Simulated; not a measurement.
# C3H6O: rigid torsion scan, by script

Aim: a rigid torsion scan, for C3H6O, run from a script. SMILES: CC(=O)C.

All numbers are computed with an electronic-structure code, driven from Python. Level of theory: PBE/def2-SVP.

**Measured values to compare with.**

The most precise data for acetone, $\mathrm{CH_3C(O)CH_3}$, are its rotational constants. For the ground vibrational state of the main isotopologue, $A = 10165.21778(28)$, $B = 8515.16307(25)$ and $C = 4910.19878(21)$ MHz, quoted from earlier work [2]. For $\mathrm{^{13}CH_3C(O)CH_3}$, millimetre and submillimetre absorption of an enriched gas sample gave $A = 10083.03346(8)$, $B = 8277.506507(96)$ and $C = 4811.468723(58)$ MHz, in a fit reaching 1100 GHz [2]. Both sets come from the ERHAM internal-rotation model in A-reduction, with standard errors in parentheses [2]. The substitution lowers $A$, $B$ and $C$ by 82.2, 237.7 and 98.7 MHz; a calculated geometry should reproduce these differences closely, with no change in its electronic energy surface.

Two torsionally excited states of the main isotopologue were fitted from room-temperature spectra; the constants are effective ones, and the authors advise caution with the excited-state model [1]. For $v_{12}=1$, $A = 10177.0066(33)$, $B = 8502.9735(21)$ and $C = 4910.3451(15)$ MHz [1]. For $v_{17}=1$, $A = 10191.123(98)$ and $B = 8480.859(81)$ MHz [1]. Relative to the ground state, $A$ rises by 11.8 and 25.9 MHz and $B$ falls by 12.2 and 34.3 MHz, so a single torsional quantum moves these constants by far more than the fitting errors.

The dipole moment is $2.93 \pm 0.03$ D along the $b$ inertial axis, an earlier result that two papers quote [1][2]. As this is the only nonzero component [2], it can be compared directly with a calculated total moment. The effective barrier to methyl internal rotation, derived in earlier work for the main isotopologue, is $249.232\ \mathrm{cm^{-1}}$ [2].

The vibrational data are coarser. Acetone vapour in humid air absorbs near 2970, 1735, 1435, 1365, 1217 and $1092\ \mathrm{cm^{-1}}$, an attribution that rests on a database [4]. A peak at $1738\ \mathrm{cm^{-1}}$, which emerged when 2-propanol was heated over alumina, was assigned to the C=O stretch of acetone [5]. It agrees with the 1735 band to $3\ \mathrm{cm^{-1}}$.

Acetone diluted 1:10 in porous $\mathrm{N_2}$ ice at 11 K, measured by FTIR transmission before irradiation, has its C=O stretch at $1710.9\ \mathrm{cm^{-1}}$ [3]. This is 24 to $27\ \mathrm{cm^{-1}}$ below the gas values, probably because of the surroundings, so the gas values are the better reference for a free molecule. Other bands of the ice include the $\mathrm{CC_2}$ symmetric and antisymmetric stretches at 791.8 and $1229.0\ \mathrm{cm^{-1}}$, $\mathrm{CH_3}$ rocking at 871.3, 897.9 and $1096.8\ \mathrm{cm^{-1}}$, and asymmetric $\mathrm{CH_3}$ stretches at 2970.2 and $3006.3\ \mathrm{cm^{-1}}$ [3]. Bands at 1366.2 and $1419.7\ \mathrm{cm^{-1}}$ are both assigned to symmetric $\mathrm{CH_3}$ deformation [3]; for the second this is unusual, since acetone bands above $1400\ \mathrm{cm^{-1}}$ normally belong to asymmetric deformations.

A static calculation yields equilibrium rotational constants, which differ from the ground-state ones by up to about 1 %, and harmonic wavenumbers, which lie above the observed fundamentals by roughly $30\ \mathrm{cm^{-1}}$ for C=O and by some 4 % for the C–H stretches.

Sources

[1] "Laboratory rotational spectroscopy of isotopic acetone, CH$_3^{13}$C(O)CH$_3$ and $^{13}$CH$_3$C(O)CH$_3$, and astronomical search in Sagittarius B2(N2)" (2019, arXiv:1907.08073)
[2] "LLWP -- A new Loomis-Wood Software at the Example of Acetone-13C1" (2022, arXiv:2207.13953)
[3] "Chemical reactions in the nitrogen-acetone ice induced by cosmic ray analogs: relevance for the Solar System" (2017, arXiv:1712.01829)
[4] "In situ IR spectroscopy data and effect of the operational parameters on the photocatalytic activity of N-doped TiO2" (2019, doi:10.1016/j.dib.2019.103917)
[5] "Na-Influenced Bulk and Surface Properties of the So-Called Iota(ι)-Alumina: Spectroscopy and Microscopy Studies" (2021, doi:10.3389/fchem.2021.633877)

The values used for the comparison:

A printed reference work, data compilation reports, for the gas of C3H6O: rotational constant 0.339 cm⁻¹.

The runs below are set against these values where they give the same quantity.

## 1. The structure

Bond lengths: C1–C2 1.505 Å, C2–O3 1.230 Å, C2–C4 1.505 Å, C1–H5 1.093 Å, C1–H6 1.094 Å, C1–H7 1.093 Å, C4–H8 1.093 Å, C4–H9 1.093 Å, C4–H10 1.093 Å. Angles (14 of 15 angles, heavy atoms first): C1–C2–O3 121.6°, C1–C2–C4 116.7°, O3–C2–C4 121.6°, C2–C1–H5 109.6°, C2–C1–H6 109.7°, C2–C1–H7 109.6°, C2–C4–H8 109.7°, C2–C4–H9 109.6°, C2–C4–H10 109.6°, H5–C1–H6 108.9°, H5–C1–H7 110.2°, H6–C1–H7 108.9°, H8–C4–H9 108.9°, H8–C4–H10 108.9°.

No structure file is read: the coordinates are typed or built in the script.

## 2. The code

Contents of torsion_c3h6o.py:

```python
'''Energy of C3H6O as one group turns about a bond.'''

import dft
from ase import Atoms

atoms = Atoms(['C', 'C', 'O', 'C', 'H', 'H', 'H', 'H', 'H', 'H'], positions=[
    [1.2819, -0.1404, -0.082],
    [-0.053, -0.0972, 0.6113],
    [-0.158, -0.2897, 1.8216],
    [-1.2532, 0.193, -0.2488],
    [1.275, -0.9264, -0.8411],
    [2.0685, -0.3584, 0.6457],
    [1.4863, 0.8287, -0.5437],
    [-2.1564, 0.1973, 0.3676],
    [-1.3512, -0.5809, -1.014],
    [-1.1399, 1.1741, -0.7166],
])

# start the scan from a relaxed geometry
first = (
    dft.Crystal.molecule_from_ase(atoms).calculation()
    .basis(gaussian='def2-SVP')
    .functional('pbe')
    .relax(force_tolerance=0.02, max_steps=80)
)
atoms.positions = first.run(threads=1).report['positions_ang']

start = atoms.get_dihedral(0, 1, 3, 7)
energies = {}
for turn in range(0, 121, 15):
    turned = atoms.copy()
    turned.set_dihedral(0, 1, 3, 7, start + turn, indices=[3, 7, 8, 9])
    calc = (
        dft.Crystal.molecule_from_ase(turned).calculation()
        .basis(gaussian='def2-SVP')
        .functional('pbe')
    )
    energies[round((start + turn) % 360)] = calc.run(threads=1).report['free_energy_ev']
floor = min(energies.values())
print('dihedral C0-C1-C3-H7 (deg)   E - E(min) (eV)')
for angle, e in sorted(energies.items()):
    print(f'{angle:8d} {(e - floor):14.3f}  ' + '#' * int(30 * (e - floor) / max(max(energies.values()) - floor, 1e-9)))
```

## 3. The input behind the calls

The engine receives this input (first run):

```yaml
crystal:
  periodic: [false, false, false]
  atoms:
    - { symbol: C, position_ang: [1.2819, -0.1404, -0.082] }
    - { symbol: C, position_ang: [-0.053, -0.0972, 0.6113] }
    - { symbol: O, position_ang: [-0.158, -0.2897, 1.8216] }
    - { symbol: C, position_ang: [-1.2532, 0.193, -0.2488] }
    - { symbol: H, position_ang: [1.275, -0.9264, -0.8411] }
    - { symbol: H, position_ang: [2.0685, -0.3584, 0.6457] }
    - { symbol: H, position_ang: [1.4863, 0.8287, -0.5437] }
    - { symbol: H, position_ang: [-2.1564, 0.1973, 0.3676] }
    - { symbol: H, position_ang: [-1.3512, -0.5809, -1.014] }
    - { symbol: H, position_ang: [-1.1399, 1.1741, -0.7166] }
basis:
  gaussian:
    orbitals: def2-SVP
hamiltonian:
  xc: pbe
relax:
  f_tol: 0.02
  max_steps: 80
```

## 4. Running it

On the command line:

```sh
> python torsion_c3h6o.py
```

The log of the run:

```text
dihedral C0-C1-C3-H7 (deg)   E - E(min) (eV)
     180          0.000
     195          0.006  ####
     210          0.022  ##############
     225          0.037  ########################
     240          0.046  ##############################
     255          0.043  ############################
     270          0.032  #####################
     285          0.019  ############
     300          0.012  #######
```

Run time: 25 s. Hardware: 1 thread of Intel Xeon Platinum 8375C at 2.90GHz (Ice Lake), shared host; peak memory 0.19 GiB.

Lines on the test bed's own set-up are left out of the output.

## 5. How the relaxation of run 0 went

Relaxation path:

| step | E - E(step 1) (eV) | largest force component (eV/Å) |
| --- | --- | --- |
| 1 | 0.0000 | 1.1916 |
| 2 | -0.0469 | 0.4504 |
| 3 | -0.0529 | 0.0160 |

Step 1 is the start.

Before: Bond lengths: C1–C2 1.505 Å, C2–O3 1.230 Å, C2–C4 1.505 Å, C1–H5 1.093 Å, C1–H6 1.094 Å, C1–H7 1.093 Å, C4–H8 1.093 Å, C4–H9 1.093 Å, C4–H10 1.093 Å. Angles (14 of 15 angles, heavy atoms first): C1–C2–O3 121.6°, C1–C2–C4 116.7°, O3–C2–C4 121.6°, C2–C1–H5 109.6°, C2–C1–H6 109.7°, C2–C1–H7 109.6°, C2–C4–H8 109.7°, C2–C4–H9 109.6°, C2–C4–H10 109.6°, H5–C1–H6 108.9°, H5–C1–H7 110.2°, H6–C1–H7 108.9°, H8–C4–H9 108.9°, H8–C4–H10 108.9°.

After: Bond lengths: C1–C2 1.522 Å, C2–O3 1.220 Å, C2–C4 1.522 Å, C1–H5 1.110 Å, C1–H6 1.105 Å, C1–H7 1.110 Å, C4–H8 1.105 Å, C4–H9 1.110 Å, C4–H10 1.110 Å. Angles (14 of 15 angles, heavy atoms first): C1–C2–O3 121.8°, C1–C2–C4 116.4°, O3–C2–C4 121.8°, C2–C1–H5 110.6°, C2–C1–H6 109.8°, C2–C1–H7 110.6°, C2–C4–H8 109.8°, C2–C4–H9 110.6°, C2–C4–H10 110.6°, H5–C1–H6 109.7°, H5–C1–H7 106.3°, H6–C1–H7 109.7°, H8–C4–H9 109.7°, H8–C4–H10 109.7°.

Run 0 is this relaxation; the runs after it count from 1.

## 6. The runs side by side

One row for each of the 9 runs:

```
run  turn (°)  energy from run 1 (eV)  SCF cycles  CPU time (s)
  1         0                  0.0000          16           1.6
  2        15                  0.0064          17           1.8
  3        30                  0.0217          17           1.9
  4        45                  0.0374          17           1.5
  5        60                  0.0457          17           1.7
  6        75                  0.0435          17           1.7
  7        90                  0.0324          17           1.8
  8       105                  0.0191          17           1.4
  9       120                  0.0118          17           1.5
```

## 7. What came out

```
              quantity     value
         runs compared         9
       range of energy  0.046 eV
lowest point, turn (°)         0
```

What this shows: The lowest point lies at a turn of 0°, the highest 0.046 eV (4.4 kJ/mol) above it at 60°. The grid can miss the true lowest and highest points, and the rest of the molecule is held rigid. The relaxed geometry gives a rotational constant A of 0.33368 cm⁻¹ for the commonest isotopes; measured is 0.339 cm⁻¹ (a printed reference work, data compilation), a miss of -1.6 %. Ground-state constants hold zero-point motion. Run 0: After 2 moves the largest shift is 0.031 Å. The scan is rigid and the energies are electronic, in a modest basis. With rigid groups the curve can differ much from the relaxed path, the start wasn't checked as a minimum of this torsion, and equivalent turns needn't return to the same energy.
